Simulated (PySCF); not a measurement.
**ClF (chlorine monofluoride) at B2PLYP/cc-pVTZ**

What is the energy change on altering one bond length of ClF (chlorine monofluoride) at B2PLYP/cc-pVTZ? Input form: a Python script.

The calculation is run with PySCF 2.14.0.

2 further runs of the same task are left out: 2 set aside as unsound or not needed.

**What is known from experiment.**

These values for the free ClF molecule come from reference works and suit a general check of a calculation better than a fine test.

The equilibrium Cl–F distance is given as $1.63$ Å [4], and a second compilation has $1.6281$ Å [5]. The two agree on rounding, and the equilibrium distance can be set directly beside a computed energy minimum.

For the bond dissociation energy, the compiled values are $61.0$ kcal/mol at 298 K [1], $60.5$ kcal/mol [2] and $60.3$ kcal/mol [3], a span of $0.7$ kcal/mol. A static bond energy computed without spin-orbit coupling lies above the 0 K dissociation energy by roughly 2 kcal/mol, about half of it zero-point energy and half the spin-orbit lowering of the free atoms, while the 298 K enthalpy is itself roughly 1 kcal/mol above the 0 K value.

The formation enthalpies agree less well. At 298 K one compilation gives $-13.5$ kcal/mol [10] and another $-50.3$ kJ/mol [11], or about $-12$ kcal/mol; an old value for 0 K is $-12.12 \pm 0.6$ kcal/mol [9]. The quantity hardly changes between these temperatures, so all three can be compared. Taken with the well-known enthalpies of the free atoms, the 298 K bond energy implies about $-13$ kcal/mol, which favours the more negative figure; the other two are doubtful.

The dipole moment is $0.88$ D [4] or $0.89$ D [6], which tests the magnitude of a computed dipole to about a hundredth of a debye.

The quadrupole coupling constant $eqQ$ of $^{35}$Cl is $-146.0$ MHz [8], and the same magnitude appears unsigned in another compilation [7]. A computed field gradient at chlorine must first be converted with a nuclear quadrupole moment, whose adopted value affects the comparison.

Sources

[1] a printed reference work, on bond dissociation energies of gaseous molecules
[2] a printed reference work, on bond properties of heteronuclear diatomic molecules
[3] a printed reference work, on bond lengths and energies of heteronuclear diatomics
[4] a printed reference work, on bond lengths and dipole moments of small molecules
[5] a printed reference work, on bond force constants and lengths of diatomic molecules
[6] a printed reference work, on preparation and properties of halogen fluorides
[7] a printed reference work, on nuclear quadrupole coupling in diatomic halides
[8] a printed reference work, on nuclear quadrupole coupling constants in molecules
[9] a printed reference work, on enthalpies of formation of small gas molecules
[10] a printed reference work, on thermodynamic properties of gaseous interhalogen compounds
[11] a printed reference work, on standard thermodynamic properties of inorganic substances

The runs below aren't set against these values.

## Step 1: The structure to begin with

The species is ClF (2 atoms), meant as a singlet with charge 0. SMILES: `FCl`. The coordinates come from a GFN2-xTB relaxation.

Bond lengths: F1–Cl2 1.682 Å.

## Step 2: The energy at B2PLYP/cc-pVTZ

The input, run.py:

```python
# chlorine monofluoride
from pyscf import gto, dft, mp

mol = gto.M(
    atom='''
F      0.000000     0.000000     0.000000
Cl     0.000000     0.000000     1.682250
''',
    spin=0,
    basis='cc-pvtz',
    verbose=4,
    max_memory=1860,
)

mf = dft.RKS(mol)
mf.xc = '0.53*HF + 0.47*B88, 0.73*LYP'
mf.conv_tol = 1e-10
mf.grids.level = 5
mf.kernel()
if not mf.converged:
    mf = mf.newton().run(mf.mo_coeff, mf.mo_occ)

pt = mp.MP2(mf, frozen=6).run()
e_final = mf.e_tot + 0.27 * pt.e_corr
print('PT2 part  %.8f' % (0.27 * pt.e_corr))
print('Final energy', e_final)
```

Run with:

```sh
OMP_NUM_THREADS=1 python run.py
```

The program printed:

```text
PySCF version 2.14.0

[INPUT] num. atoms = 2
[INPUT] num. electrons = 26
[INPUT] charge = 0
[INPUT] spin (= nelec alpha-beta = 2S) = 0
[INPUT] symmetry False subgroup None
[INPUT] Mole.unit = angstrom
[INPUT] Symbol           X                Y                Z      unit          X                Y                Z       unit  Magmom
[INPUT]  1 F      0.000000000000   0.000000000000   0.000000000000 AA    0.000000000000   0.000000000000   0.000000000000 Bohr   0.0
[INPUT]  2 Cl     0.000000000000   0.000000000000   1.682250000000 AA    0.000000000000   0.000000000000   3.178991773050 Bohr   0.0

nuclear repulsion = 48.1284667978957
number of shells = 18
number of NR pGTOs = 101
number of NR cGTOs = 64
basis = cc-pvtz
ecp = {}

******** <class 'pyscf.dft.rks.RKS'> ********
method = RKS
initial guess = minao
damping factor = 0
level_shift factor = 0
DIIS = <class 'pyscf.scf.diis.CDIIS'>
diis_start_cycle = 1
diis_space = 8
diis_damp = 0
SCF conv_tol = 1e-10
SCF conv_tol_grad = None
SCF max_cycles = 50
direct_scf = True
direct_scf_tol = 1e-13
XC library pyscf.dft.libxc version 7.0.0
    S. Lehtola, C. Steigemann, M. J.T. Oliveira, and M. A.L. Marques.,  SoftwareX 7, 1–5 (2018)
XC functionals = 0.53*HF + 0.47*B88, 0.73*LYP
    A. D. Becke.,  Phys. Rev. A 38, 3098 (1988)
    C. Lee, W. Yang, and R. G. Parr.,  Phys. Rev. B 37, 785 (1988)
    B. Miehlich, A. Savin, H. Stoll, and H. Preuss.,  Chem. Phys. Lett. 157, 200 (1989)
radial grids:
    Treutler-Ahlrichs [JCP 102, 346 (1995); DOI:10.1063/1.469408] (M4) radial grids

becke partition: Becke, JCP 88, 2547 (1988); DOI:10.1063/1.454033
pruning grids: <function nwchem_prune>
grids dens level: 5
symmetrized grids: False
atomic radii adjust function: <function treutler_atomic_radii_adjust>
small_rho_cutoff = 0
Set gradient conv threshold to 1e-05
Initial guess from minao.
tot grids = 86928
init E= -559.70569038026
  HOMO = -0.36380833027433  LUMO = -0.182495163942871  gap/eV = 4.93378
cycle= 1 E= -559.66555703041  delta_E= 0.0401  |g|= 0.356  |ddm|= 1.14
  HOMO = -0.416110408670436  LUMO = -0.0759032755403073  gap/eV = 9.25751
cycle= 2 E= -559.661207822688  delta_E= 0.00435  |g|= 0.411  |ddm|= 0.328
  HOMO = -0.411156007894556  LUMO = -0.073983776528447  gap/eV = 9.17492
cycle= 3 E= -559.68704213071  delta_E= -0.0258  |g|= 0.0584  |ddm|= 0.181
  HOMO = -0.405495349992455  LUMO = -0.063768930690383  gap/eV = 9.29885
cycle= 4 E= -559.687543209853  delta_E= -0.000501  |g|= 0.0101  |ddm|= 0.0263
  HOMO = -0.407199602621721  LUMO = -0.0647705418004882  gap/eV = 9.31797
cycle= 5 E= -559.687563133039  delta_E= -1.99e-05  |g|= 0.00153  |ddm|= 0.00569
  HOMO = -0.407007663921812  LUMO = -0.0645603736282663  gap/eV = 9.31847
cycle= 6 E= -559.687563695218  delta_E= -5.62e-07  |g|= 0.000253  |ddm|= 0.00105
  HOMO = -0.406992832693371  LUMO = -0.0645547492146221  gap/eV = 9.31821
cycle= 7 E= -559.687563714366  delta_E= -1.91e-08  |g|= 4.61e-05  |ddm|= 0.000219
  HOMO = -0.407001016161787  LUMO = -0.0645632567863856  gap/eV = 9.31821
cycle= 8 E= -559.687563715088  delta_E= -7.22e-10  |g|= 2.06e-05  |ddm|= 4.14e-05
  HOMO = -0.406998229569826  LUMO = -0.0645614576198508  gap/eV = 9.31818
cycle= 9 E= -559.687563715206  delta_E= -1.17e-10  |g|= 2.83e-06  |ddm|= 1.76e-05
  HOMO = -0.406998140885693  LUMO = -0.0645615723490103  gap/eV = 9.31817
cycle= 10 E= -559.687563715207  delta_E= -1.25e-12  |g|= 1.51e-07  |ddm|= 2.09e-06
  HOMO = -0.406998132162943  LUMO = -0.0645615463071998  gap/eV = 9.31817
Extra cycle  E= -559.687563715207  delta_E= -2.27e-13  |g|= 1.62e-07  |ddm|= 1.43e-07
converged SCF energy = -559.687563715207

******** <class 'pyscf.mp.mp2.RMP2'> ********
nocc = 7, nmo = 58
frozen orbitals 6
E(RMP2) = -560.227592613414  E_corr = -0.540028898206506
E(SCS-RMP2) = -560.21808602932  E_corr = -0.530522314112891
E_corr(same-spin) = -0.135591188924903
E_corr(oppo-spin) = -0.404437709281603
PT2 part  -0.14580780
Final energy -559.8333715177228
```

It took 3.9 s on 1 thread of Arm Neoverse V2, shared host; peak memory 0.3 GiB.

## Step 3: The distorted shape, same level

The input, calc.py:

```python
from pyscf import gto, dft, mp

mol = gto.M(
    atom='''
F    0.000000   0.000000  -0.504650
Cl   0.000000   0.000000   1.682250
''',
    basis='cc-pvtz',
    charge=0,
    verbose=3,
    max_memory=1860,
)

mf = dft.RKS(mol)
mf.xc = '0.53*HF + 0.47*B88, 0.73*LYP'
mf.conv_tol = 1e-10
mf.grids.level = 5
mf.kernel()
if not mf.converged:
    mf = mf.newton().run(mf.mo_coeff, mf.mo_occ)

pt = mp.MP2(mf, frozen=6).run()
energy = mf.e_tot + 0.27 * pt.e_corr
print('PT2 part  %.8f' % (0.27 * pt.e_corr))
print(f'total energy: {energy:.8f} hartree')
```

Run with:

```sh
OMP_NUM_THREADS=1 python calc.py
```

The program printed:

```text
converged SCF energy = -559.609356017009
E(RMP2) = -560.209047991213  E_corr = -0.599691974204313
E(SCS-RMP2) = -560.208629363611  E_corr = -0.599273346602025
PT2 part  -0.16191683
total energy: -559.77127285 hartree
```

Wall time 3.9 s (1 thread of Arm Neoverse V2, shared host); peak memory 0.3 GiB.

## Step 4: What came out

Level: B2PLYP/cc-pVTZ, 6 core orbitals frozen.

| quantity | value |
| --- | --- |
| first shape: total energy | -559.83337 Eh |
| first shape: dipole moment (SCF part) | 1.21 D |
| first shape: HOMO energy (SCF part's orbitals) | -11.07 eV |
| first shape: LUMO energy (SCF part's orbitals) | -1.76 eV |
| first shape: HOMO–LUMO gap (SCF part's orbitals) | 9.32 eV |
| distorted shape: total energy | -559.77127 Eh |
| distorted shape: dipole moment (SCF part) | 2.10 D |
| distorted shape: HOMO energy (SCF part's orbitals) | -12.08 eV |
| distorted shape: LUMO energy (SCF part's orbitals) | -5.59 eV |
| distorted shape: HOMO–LUMO gap (SCF part's orbitals) | 6.50 eV |
| energy change with the F1–Cl2 bond stretched from 1.682 to 2.187 Å | 1.690 eV |

What this shows: With the F1–Cl2 bond stretched from 1.682 to 2.187 Å the energy rises by 1.69 eV (39 kcal/mol). The first shape isn't relaxed at this level, so the change isn't measured from a minimum.
